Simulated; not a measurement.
# One shape, several levels: S2 (sulfur dimer)

Aim: a comparison of 6 runs (UHF/STO-3G, U-revPBE/STO-3G, UBLYP/STO-3G, UCAM-B3LYP/STO-3G, UHSE06/STO-3G, UPBE0/STO-3G) of S2 (sulfur dimer). 

Program for the calculation: unnamed code.

41 further runs of the same task are left out: 19 that didn't finish, 22 set aside as unsound or not needed.

**Experimental background.**

Reference works put the equilibrium bond length of gaseous S₂ at 1.889 Å [7] and, rounded, 1.89 Å [8]. The harmonic stretching constant is 725.68 cm⁻¹ for ³²S₂ [7], with 725.6 cm⁻¹ also tabulated [8]; both are harmonic constants, not observed fundamentals. For dissociation into two sulfur atoms, compilations give 102.6 kcal/mol at 298 K [4], a figure that recurs as the S–S bond energy [5], and a D₀ of 4.38 eV [6]. D₀ is counted from the lowest vibrational level to ground-state atoms. A well depth calculated without spin-orbit coupling should therefore exceed it by about 0.09 eV, half from zero-point energy and half from the spin-orbit splitting of the atoms. The compiled enthalpy of formation of the gas is 30.80 ± 0.2 kcal/mol at 0 K [1] and 31.02 kcal/mol at 298.15 K, the latter relative to rhombic sulfur [2]; a third table has 129.03 kJ/mol [3], which falls between them. These enthalpies involve the solid element as well as the molecule, so the dissociation energy is the more direct comparison for a molecular calculation.

The first ionisation energy is compiled as 9.36 eV [9] and 9.4 eV [8], while a photoelectron value of 9.38 eV is quoted from earlier work [10]. The compiled electron affinity is 1.66 eV [11]. Double ionisation was measured by electron-ion coincidence spectroscopy on an effusive vapour from heated HgS, with ion selection used to exclude mercury contamination [10]. Spectra taken at photon energies of 40.81 and 90 eV were very similar and place vertical double ionisation at 27.3 ± 0.8 eV, leading to the ¹Σg⁺ state formed by removing the two outermost πg electrons [10]. By comparison with calculations, the next two dication states were assigned as 1 ³Σu⁺, a weak shoulder with an energy of 28.8 ± 0.8 eV, and 1 ³Δu, a stronger peak near 30.0 ± 0.8 eV [10]. In the charge-separated channel, which yields S⁺ + S⁺, the most prominent feature lies at 30.9 ± 0.8 eV and was identified as 1 ³Πg [10]. The error ranges of neighbouring dication states overlap.

Sources

[1] a printed reference work, on enthalpies of formation of small gas molecules
[2] a printed reference work, on heats and free energies of formation of compounds
[3] a printed reference work, on thermochemical and exergy tables of inorganic chemicals
[4] a printed reference work, on bond dissociation energies of gaseous molecules
[5] a printed reference work, on lone pairs, electronegativity and diatomic bond energies
[6] a printed reference work, on spectroscopic constants of diatomic molecules
[7] a printed reference work, on spectroscopic constants of diatomic molecules
[8] a printed reference work, on atomic polarizabilities and spectroscopic constants of diatomic molecules
[9] a printed reference work, on ionic radii, ionisation potentials and electron affinities
[10] "An experimental and theoretical characterization of the electronic structure of doubly ionised disulfur" (2022, doi:10.1038/s41598-022-16327-8)
[11] a printed reference work, on molecular dipole moments, polarizabilities and electron affinities

This is context; the session makes no direct comparison.

## 1. The system as given

S2: 2 atoms, total charge 0, spin state triplet. As SMILES, `S=S`. The S2–S1 distance was set to 4.723 Å, away from the relaxed value.

## 2. The energy at UHF/STO-3G (run 1)

The input, molecule.yaml:

```yaml
crystal:
  periodic: [false, false, false]
  atoms:
    - {symbol: S, position_ang: [0.000000, 0.000000, -2.833800]}
    - {symbol: S, position_ang: [0.000000, 0.000000, 1.889200]}
basis:
  gaussian:
    orbitals: STO-3G
total_charge: 0
magnetization:
  spin_polarized: true
  initial_magnetization: 2
hamiltonian:
  xc: hf
accuracy: high
```

Launch:

```sh
$ dft run molecule.yaml --threads 1 --pin off --max-ram 2610MiB --events-out events.jsonl --progress --plain --runs-dir runs
```

Standard output:

```text
Warning: RAYON_NUM_THREADS=1 ignored (pool sized by the plan → 1); use --threads N
Functional definition: HF
  name "HF"
  exchange = exact_x
  correlation = 0
262 factors; integrals over basis functions are off by at most 2.4e-9 eV
mean field evaluation 1: about -21388.3518 eV, gradient 1.2e0 eV
mean field evaluation 2: about -21388.3546 eV, gradient 1.2e0 eV
mean field evaluation 4: about -21388.3600 eV, gradient 1.1e-4 eV
mean field evaluation 8: about -21388.3600 eV, gradient 1.0e-6 eV
mean field evaluation 16: about -21389.3785 eV, gradient 6.4e0 eV
mean field evaluation 32: about -21394.3543 eV, gradient 4.0e-4 eV
mean field evaluation 64: about -21394.3542 eV, gradient 1.3e-3 eV
mean field evaluation 96: about -21394.3543 eV, gradient 1.2e-7 eV
mean field evaluation 128: about -21394.3515 eV, gradient 1.2e-4 eV
mean field evaluation 160: about -21394.3543 eV, gradient 1.9e-3 eV
mean field evaluation 192: about -21394.3543 eV, gradient 4.9e-5 eV
mean field evaluation 224: about -21394.3525 eV, gradient 3.5e-3 eV
mean field evaluation 256: about -21394.3532 eV, gradient 4.2e-3 eV
mean field evaluation 288: about -21394.3543 eV, gradient 1.6e-4 eV
mean field evaluation 320: about -21394.3507 eV, gradient 2.0e-1 eV
mean field evaluation 352: about -21394.3508 eV, gradient 5.4e-5 eV
mean field evaluation 384: about -21394.3483 eV, gradient 9.3e-3 eV
mean field evaluation 416: about -21383.5732 eV, gradient 1.2e-9 eV
mean field -21394.35430654 eV, -786.2280191511 hartree, gradient 4.0e-9 eV, S^2 2.999995; 11 other end points of the search recorded, 0 dependent functions left out
reference -21394.35430654 eV, -786.2280191511 hartree; 17, 15 occupied and 1, 3 virtual orbitals, 262 factors
Total energy: -21394.35430654 eV, -786.2280191511 hartree
```

Run time: 1.1 s. Hardware: 1 thread of Arm Neoverse V2, shared host.

## 3. A single-point energy at U-revPBE/STO-3G (run 2)

The input, job.yaml:

```yaml
crystal:
  periodic: [false, false, false]
  atoms:
    - {symbol: S, position_ang: [0.000000, 0.000000, -2.833800]}
    - {symbol: S, position_ang: [0.000000, 0.000000, 1.889200]}
basis:
  gaussian: {orbitals: STO-3G}
magnetization: {spin_polarized: true, initial_magnetization: 2}
hamiltonian: {xc: {name: revPBE}}
accuracy: high
```

Launch:

```sh
$ dft run job.yaml --threads 1 --pin off --max-ram 2610MiB --events-out events.jsonl --progress --plain --runs-dir runs
```

Standard output (excerpt; [...] marks lines left out):

```text
Warning: RAYON_NUM_THREADS=1 ignored (pool sized by the plan → 1); use --threads N
Functional definition: revPBE
  name "revPBE"
[...]
262 factors; integrals over basis functions are off by at most 2.4e-9 eV
[...]
mean field -21419.92358838 eV, -787.1676729273 hartree, gradient 2.6e-8 eV, S^2 2.999999; 21 other end points of the search recorded, 0 dependent functions left out
reference -21419.92359037 eV, -787.1676730004 hartree; 17, 15 occupied and 1, 3 virtual orbitals, 262 factors
Total energy: -21419.92359037 eV, -787.1676730004 hartree
```

It took 23 s on 1 thread of Arm Neoverse V2, shared host; peak memory 0.11 GiB.

## 4. A single-point energy at UBLYP/STO-3G (run 3)

The input, molecule.yaml:

```yaml
crystal:
  periodic: [false, false, false]
  atoms:
    - {symbol: S, position_ang: [0.000000, 0.000000, -2.833800]}
    - {symbol: S, position_ang: [0.000000, 0.000000, 1.889200]}
basis:
  gaussian: {orbitals: STO-3G}
magnetization: {spin_polarized: true, initial_magnetization: 2}
hamiltonian: {xc: {name: BLYP}}
accuracy: high
```

Launch:

```sh
$ dft run molecule.yaml --threads 1 --pin off --max-ram 2610MiB --events-out events.jsonl --progress --plain --runs-dir runs
```

Standard output (excerpt; [...] marks lines left out):

```text
Warning: RAYON_NUM_THREADS=1 ignored (pool sized by the plan → 1); use --threads N
Functional definition: BLYP
  name "BLYP"
[...]
262 factors; integrals over basis functions are off by at most 2.4e-9 eV
[...]
mean field -21421.83100545 eV, -787.2377692116 hartree, gradient 3.0e-8 eV, S^2 2.999998; 22 other end points of the search recorded, 0 dependent functions left out
reference -21421.83104243 eV, -787.2377705708 hartree; 17, 15 occupied and 1, 3 virtual orbitals, 262 factors
Total energy: -21421.83104243 eV, -787.2377705708 hartree
```

Wall time 20 s (1 thread of Arm Neoverse V2, shared host); peak memory 0.1 GiB.

Runs 4 to 5 aren't shown in full; the table further down has their settings and results.

## 5. A single-point energy at UPBE0/STO-3G (run 6)

The input, in.yaml:

```yaml
crystal:
  periodic: [false, false, false]
  atoms:
    - symbol: S
      position_ang: [0.000000, 0.000000, -2.833800]
    - symbol: S
      position_ang: [0.000000, 0.000000, 1.889200]
basis:
  gaussian: {orbitals: STO-3G}
magnetization: {spin_polarized: true, initial_magnetization: 2}
hamiltonian: {xc: {name: PBE0}}
accuracy: high
```

Launch:

```sh
$ dft run in.yaml --threads 1 --pin off --max-ram 2610MiB --events-out events.jsonl --progress --plain --runs-dir runs
```

Standard output (excerpt; [...] marks lines left out):

```text
Warning: RAYON_NUM_THREADS=1 ignored (pool sized by the plan → 1); use --threads N
Functional definition: PBE0
  name "PBE0"
[...]
262 factors; integrals over basis functions are off by at most 2.4e-9 eV
[...]
mean field -21417.25677488 eV, -787.0696693386 hartree, gradient 4.5e-8 eV, S^2 3.000000; 22 other end points of the search recorded, 0 dependent functions left out
reference -21417.25677607 eV, -787.0696693827 hartree; 17, 15 occupied and 1, 3 virtual orbitals, 262 factors
Total energy: -21417.25677607 eV, -787.0696693827 hartree
```

Run time: 53 s. Hardware: 1 thread of Arm Neoverse V2, shared host; peak memory 0.11 GiB.

## 6. Overview of the runs

```
run              level  energy (Eh)   ⟨S²⟩  wall time
  1         UHF/STO-3G  -786.228019  3.000      1.1 s
  2    U-revPBE/STO-3G  -787.167673  3.000       23 s
  3       UBLYP/STO-3G  -787.237771  3.000       20 s
  4  UCAM-B3LYP/STO-3G  -787.303497  3.000       63 s
  5      UHSE06/STO-3G  -787.055254  3.000       35 s
  6       UPBE0/STO-3G  -787.069669  3.000       53 s
```

## 7. Outcome

| quantity | value |
| --- | --- |
| run 6: total energy | -787.06967 Eh |
| run 6: ⟨S²⟩ | 3.000 |

**Reading.** Totals of different functionals can't be ranked against each other. In runs 1, 2, 3, 4, 5, 6 the basis is minimal, so the values are rough. Spin contamination of the reference: run 6 ⟨S²⟩ = 3.00, run 5 ⟨S²⟩ = 3.00, run 2 ⟨S²⟩ = 3.00, run 3 ⟨S²⟩ = 3.00, run 4 ⟨S²⟩ = 3.00, run 1 ⟨S²⟩ = 3.00. Where it is this large, the reference is a mixture of spin states, and values that rest on it are in doubt. All runs together took 3.3 min, the longest 63 s.
